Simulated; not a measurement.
# SiC: a one-atom displacement scan, part 3 of 3

Aim: for SiC, measure how stiffly atom 3 (C) is held.

DFT PBE, scalar-relativistic, plane waves, PAW. The steps go on from the part before.

**18. At x = 0.100 Å**

The input, input.yaml:

```yaml
crystal:
  lattice:
    - [3.0919867344, 0.0, 0.0]
    - [-1.5459933672, 2.6777390602, 0.0]
    - [0.0, 0.0, 5.0737646004]
  atoms:
    - { symbol: Si, position: [0.3333333333, 0.6666666667, 0.0045636718] }
    - { symbol: Si, position: [0.6666666667, 0.3333333333, 0.5045636718] }
    - { symbol: C, position: [0.2981157874, 0.6490578937, 0.3869935188] }
    - { symbol: C, position: [0.6666666667, 0.3333333333, 0.8804363282] }
basis:
  ecutwfc: 420
kpoints:
  mp_grid: { grid: [12, 12, 6] }
hamiltonian:
  xc: pbe
scf:
  occupations: { method: gaussian, width: 0.05 }
output:
  forces: true
  stress: true
  eigenvalues: true
  write_density: true
  write_potential: true
  elf: true
  volumetric_format: npy
```

The run is started by

```sh
$ dft run input.yaml --threads 1 --pin off --max-ram 2560MiB --backend cpu --events-out ev --progress --plain --runs-dir out
```

Standard output:

```text
Warning: RAYON_NUM_THREADS=1 ignored (pool sized by the plan → 1); use --threads N
Engine: dft, x86_64-unknown-linux-gnu
Pseudopotentials: kind: paw
Pseudopotential: Si, paw, valence charge 4, recommended cutoff 420 eV (normal), Si.paw
Pseudopotential: C, paw, valence charge 4, recommended cutoff 420 eV (normal), C.paw
Functional definition: PBE
  parameter kappa = 0.804
  parameter beta = 0.06672455060314922
  exchange = pbe_x(kappa = kappa, mu = beta*pi^2/3)
  correlation = pbe_c(beta = beta)
Crystal: 4 atoms, lattice volume = 42.008 Å³
Basis set: ecut = 420 eV, 809 PW (Γ), exchange–correlation on 48×48×72 points (8 copies of the dense FFT grid, shifted against one another)
Bands: 12, of which v1, the nominal top of the filled ones, is band 8 counted from 1 (7 counted from 0)
Symmetry: 2 space group operations
Space group: Cm (ITA 8), of the structure as read, at distance tolerance 3.5e-5 Å
k-points: 242 of 864 (time reversal used)
Non-local potential: Si, projectors of the file, l = 0: 2, l = 1: 2, l = 2: 2
Non-local potential: C, projectors of the file, l = 0: 2, l = 1: 2, l = 2: 1
PAW form: soft (Blöchl's): semilocal exchange-correlation on the pseudo side does not see the compensation charge
PAW one-centre angular grid: Si, 110 points (default); XC on 64 Gauss nodes
PAW one-centre angular grid: C, 110 points (default); XC on 64 Gauss nodes
Initial density: superposition of atomic densities (neutral atoms: chi_scale 0, normalization atom), corrected by the library's trained network
Initial wavefunctions: pseudopotential atomic-orbital guess
Functional: x = pbe(κ = 0.804, μ = 0.2195149727645171), c = pbe(β = 0.06672455060314922)
SCF iter   1: F=—  HF=-1774.198981 eV  |F-HF|=—  |Δ(HF+E_count)|=         —  Δρ=2.63e-3  dr2=3.15e-3  ethr=1.77e-3  ⟨swp⟩=5.2  Hψ=19050  notcnv=0
preconditioner: auto → none  [insulator: Δε(μ)=2.281 eV  Ē_g=11.780 eV  σ=0.050 eV  W_gap=1.00  n_scr=2 (ndim 8)  ℏωp=22.9 eV  f_vac=0.000  D(μ)=0.00/eV (n_scr^D=0)  ε∞_Penn≈4.8]
SCF iter   2: F=—  HF=-1774.198847 eV  |F-HF|=—  |Δ(HF+E_count)|=   1.34e-4  Δρ=9.77e-4  dr2=2.84e-4  ethr=1.97e-5  ⟨swp⟩=2.3  Hψ=6886  notcnv=0
SCF iter   3: F=—  HF=-1774.198859 eV  |F-HF|=—  |Δ(HF+E_count)|=   1.18e-5  Δρ=4.19e-4  dr2=3.46e-5  ethr=1.78e-6  ⟨swp⟩=2.1  Hψ=4409  notcnv=0
SCF iter   4: F=—  HF=-1774.198847 eV  |F-HF|=—  |Δ(HF+E_count)|=   1.23e-5  Δρ=1.66e-4  dr2=1.87e-5  ethr=2.16e-7  ⟨swp⟩=2.1  Hψ=4536  notcnv=0
SCF iter   5: F=—  HF=-1774.198846 eV  |F-HF|=—  |Δ(HF+E_count)|=   7.41e-7  Δρ=3.90e-5  dr2=3.22e-7  ethr=1.17e-7  ⟨swp⟩=2.1  Hψ=4051  notcnv=0
SCF iter   6: F=-1774.198846 eV  HF=-1774.198846 eV  |F-HF|=9.06e-9  |Δ(HF+E_count)|=   5.50e-7  Δρ=7.34e-6  dr2=2.38e-8  ethr=6.25e-10  ⟨swp⟩=9.4  Hψ=22209  notcnv=0
SCF 1 converged in 6 iterations: F = -1774.198846 eV  dr2 = 2.38e-8
SCF converged after 6 iterations
Free energy (F): -1774.198846 eV
Harris-Foulkes:  -1774.198846 eV  (|F-HF|=9.06e-9)
Internal energy: -1774.198846 eV  (E = F + TS)
E sigma→0 (E₀):  -1774.198846 eV
Fermi energy:    10.649498 eV
--- Per-component energies (eV) ---
  E_band       = 55.020442
  E_kinetic    = 270.147710
  E_local      = -213.118238  (includes V_loc(G=0)·N_el)
  E_nonlocal   = 103.397370
  E_hartree    = 65.538271
  E_xc         = -210.590102
  E_vxc        = -218.194687  (∫ρ·V_xc dr)
  E_paw        = -1224.040692  (= ΣΔE_a)
  E_vpaw       = -18.287107  (= ΣTr[D̂ρ^β])
  E_aug_tail   = 0.000026  (compensation charges beyond the density's cutoff)
  E_ewald      = -565.533191
  E_smearing   = -0.000000  (= −TS)
  E_closure    = 0.000000  (closes the sum)
  Σ components = -1774.198846   (vs F -1774.198846, Δ=0.00e0)
--- Forces (eV/Å), atoms counted from 1 ---
  atom   1  Si    -0.18744236    -0.10821989     0.26573817
  atom   2  Si    -1.68362631    -0.97204210     0.46694247
  atom   3  C      1.87785368     1.08417933    -0.92638742
  atom   4  C     -0.00681555    -0.00393496     0.19371818
  max |Σ_I F_I| component: 3.05e-5 eV/Å
--- Stress (GPa, compression-positive) ---
        3.457777       3.401065      -2.136680
        3.401065      -0.469435      -1.233613
       -2.136680      -1.233613      -0.711590
  P = ⅓ Tr σ = 0.7589 GPa (7.589 kbar)
--- Band table (eV; the first three rows and the last of 242) ---
  k-point 0: bands = ["-6.0161", "-2.5317", "0.8843", "7.8395", "8.2977", "9.2440", "9.4935", "9.4965", "14.0813", "15.4335", "15.9907", "16.0315"]
  k-point 1: bands = ["-5.8824", "-3.0513", "1.6231", "7.9028", "8.3651", "8.6686", "9.2230", "9.4125", "14.2029", "15.9699", "16.0008", "16.1229"]
  k-point 2: bands = ["-5.4857", "-3.9830", "3.1988", "6.9860", "8.1307", "8.5495", "8.9449", "9.1947", "14.5663", "15.8933", "16.1113", "16.3450"]
  k-point 241: bands = ["-1.8676", "-1.7966", "0.9176", "1.2443", "7.0046", "7.1531", "7.1686", "7.3114", "12.6242", "12.6396", "14.5017", "14.6651"]
```

Wall time 17 s (1 thread of Intel Xeon Platinum 8259CL at 2.50GHz (Skylake/Cascade Lake), shared host); peak memory 0.49 GiB.

Axes a, b and c in the maps are those of this run's conventional cell (a, b, c = 5.355, 3.092, 5.074 Å).

Density in a lattice plane of the grid's cell (edges 5.36 and 5.07 Å, at 0.000 of the third edge), which holds Si and C.

Values in e/Å³, 12 rows by 12 columns:
```
0.09 0.16 0.52 1.45 1.78 1.60 0.89 0.44 0.19 0.32 0.29 0.14
0.06 0.12 0.44 1.33 1.80 1.41 0.63 0.33 0.24 0.26 0.19 0.10
0.05 0.08 0.28 0.81 1.26 0.83 0.33 0.16 0.13 0.13 0.11 0.07
0.04 0.07 0.21 0.52 0.73 0.52 0.25 0.14 0.12 0.12 0.09 0.06
0.06 0.10 0.22 0.29 0.26 0.33 0.39 0.35 0.34 0.27 0.17 0.09
0.09 0.15 0.29 0.20 0.06 0.34 0.82 1.07 1.12 0.74 0.32 0.13
0.09 0.15 0.30 0.31 0.19 0.51 1.11 1.83 1.79 1.24 0.41 0.14
0.07 0.11 0.20 0.25 0.24 0.38 0.77 1.54 1.74 1.07 0.33 0.10
0.05 0.07 0.11 0.13 0.13 0.18 0.38 0.88 1.14 0.65 0.22 0.07
0.04 0.06 0.09 0.11 0.11 0.14 0.26 0.53 0.68 0.46 0.19 0.07
0.06 0.09 0.18 0.28 0.31 0.31 0.36 0.33 0.25 0.27 0.21 0.10
0.09 0.14 0.37 0.80 1.05 0.89 0.68 0.30 0.06 0.20 0.28 0.14
```
Columns run along the first of these edges and rows up along the second, over one cell in 12 and 12 even steps from the bottom left corner. Atoms in the plane (fractional): Si at (0.67, 0.00), Si at (0.33, 0.50), C at (0.65, 0.39), C at (0.33, 0.88).

ELF in the same plane.

Values, 12 rows by 12 columns:
```
0.05 0.23 0.68 0.62 0.10 0.70 0.92 0.62 0.13 0.26 0.37 0.15
0.03 0.17 0.60 0.60 0.22 0.65 0.82 0.56 0.23 0.32 0.24 0.09
0.02 0.10 0.51 0.82 0.87 0.82 0.56 0.21 0.10 0.12 0.09 0.04
0.02 0.07 0.38 0.81 0.91 0.76 0.33 0.12 0.09 0.09 0.07 0.04
0.04 0.11 0.25 0.25 0.32 0.28 0.54 0.53 0.50 0.47 0.29 0.09
0.06 0.18 0.33 0.14 0.43 0.44 0.90 0.79 0.65 0.76 0.59 0.17
0.05 0.16 0.38 0.27 0.13 0.68 0.93 0.56 0.10 0.69 0.62 0.17
0.03 0.10 0.25 0.32 0.23 0.63 0.83 0.57 0.29 0.67 0.51 0.11
0.02 0.05 0.09 0.12 0.11 0.25 0.61 0.83 0.88 0.80 0.42 0.07
0.02 0.04 0.07 0.09 0.09 0.12 0.38 0.79 0.90 0.77 0.34 0.06
0.04 0.11 0.31 0.46 0.46 0.49 0.51 0.31 0.32 0.23 0.26 0.11
0.06 0.22 0.63 0.75 0.66 0.81 0.89 0.40 0.43 0.15 0.34 0.17
```
Columns run along the first of these edges and rows up along the second, over one cell in 12 and 12 even steps from the bottom left corner. Atoms in the plane (fractional): Si at (0.67, 0.00), Si at (0.33, 0.50), C at (0.65, 0.39), C at (0.33, 0.88).

Both are smooth fields of the valence electrons: close to the nuclei they are not physical.

Outside the cores ELF peaks at 0.93 on the C–Si line, 0.8 Å from C.

**19. Results of the scan**

All points in order; energies are free energies above the reference cell:

```tsv
x (Å)	ΔE (meV/cell)	force on the moved atoms (eV/Å)	pressure (GPa)	gap on the mesh (eV)
-0.600	1478.3	2.760	7.7	0.00
-0.400	880.2	3.124	5.1	0.89
-0.200	292.6	2.518	1.8	1.65
0.000	0.0	-0.001	0.0	2.31
0.100	110.2	-2.353	0.8	2.31
0.200	505.2	-5.749	3.4	2.22
0.300	1308.5	-10.607	8.8	2.13
0.400	2698.4	-17.629	18.1	2.01
0.500	4943.6	-27.946	32.6	1.74
0.600	8452.1	-43.213	53.9	1.54
```

Where the gap reads zero, the mesh chosen for the insulator is on the coarse side.

**20. Outcome**

What follows sums up all 3 parts.

| quantity | value |
| --- | --- |
| force constant along x, from the points at -0.200, 0 and 0.100 Å | 19.88 eV/Å² |
| step 6, run with occupations.method fermi_dirac, occupations.width 0.3, mixing.algorithm msr1, mixing.beta 0.3 (against step 5) | +1.2 meV/atom |
| step 8, run with mixing.algorithm broyden, mixing.beta 0.95, mixing.ndim 1, preconditioner none (against step 7) | converged, 35 SCF cycles |
| step 11, run with ecutwfc 520 ev (against step 10) | refused |
| step 16, run with occupations.method cold, occupations.width 0.025, eigensolver.kind davidson, dr2_threshold 1.0e-05 (against step 15) | 0.0 meV/atom |

**Reading.** Near the site the force constant is 19.88 eV/Å²; for the mass of C against a rigid frame that is a vibration of about 671 cm⁻¹. The step of 0.20 Å is wide, so anharmonic terms mix in. The undisturbed cell stays the lowest of the sampled points. The well is lopsided: x = 0.600 Å costs 8452 meV against 1478 meV on the other side, and the dearer side brings atoms closer together. The gap on the mesh, 2.31 eV at the start, reads zero at x = -0.600. Where forces pass 15 eV/Å atoms stand far too close, the PAW spheres overlap strongly and those numbers are rough.

Counted by bands, a gap of 0.04 eV stays open on the mesh in one run that reads as metallic: the smearing reaches across it.
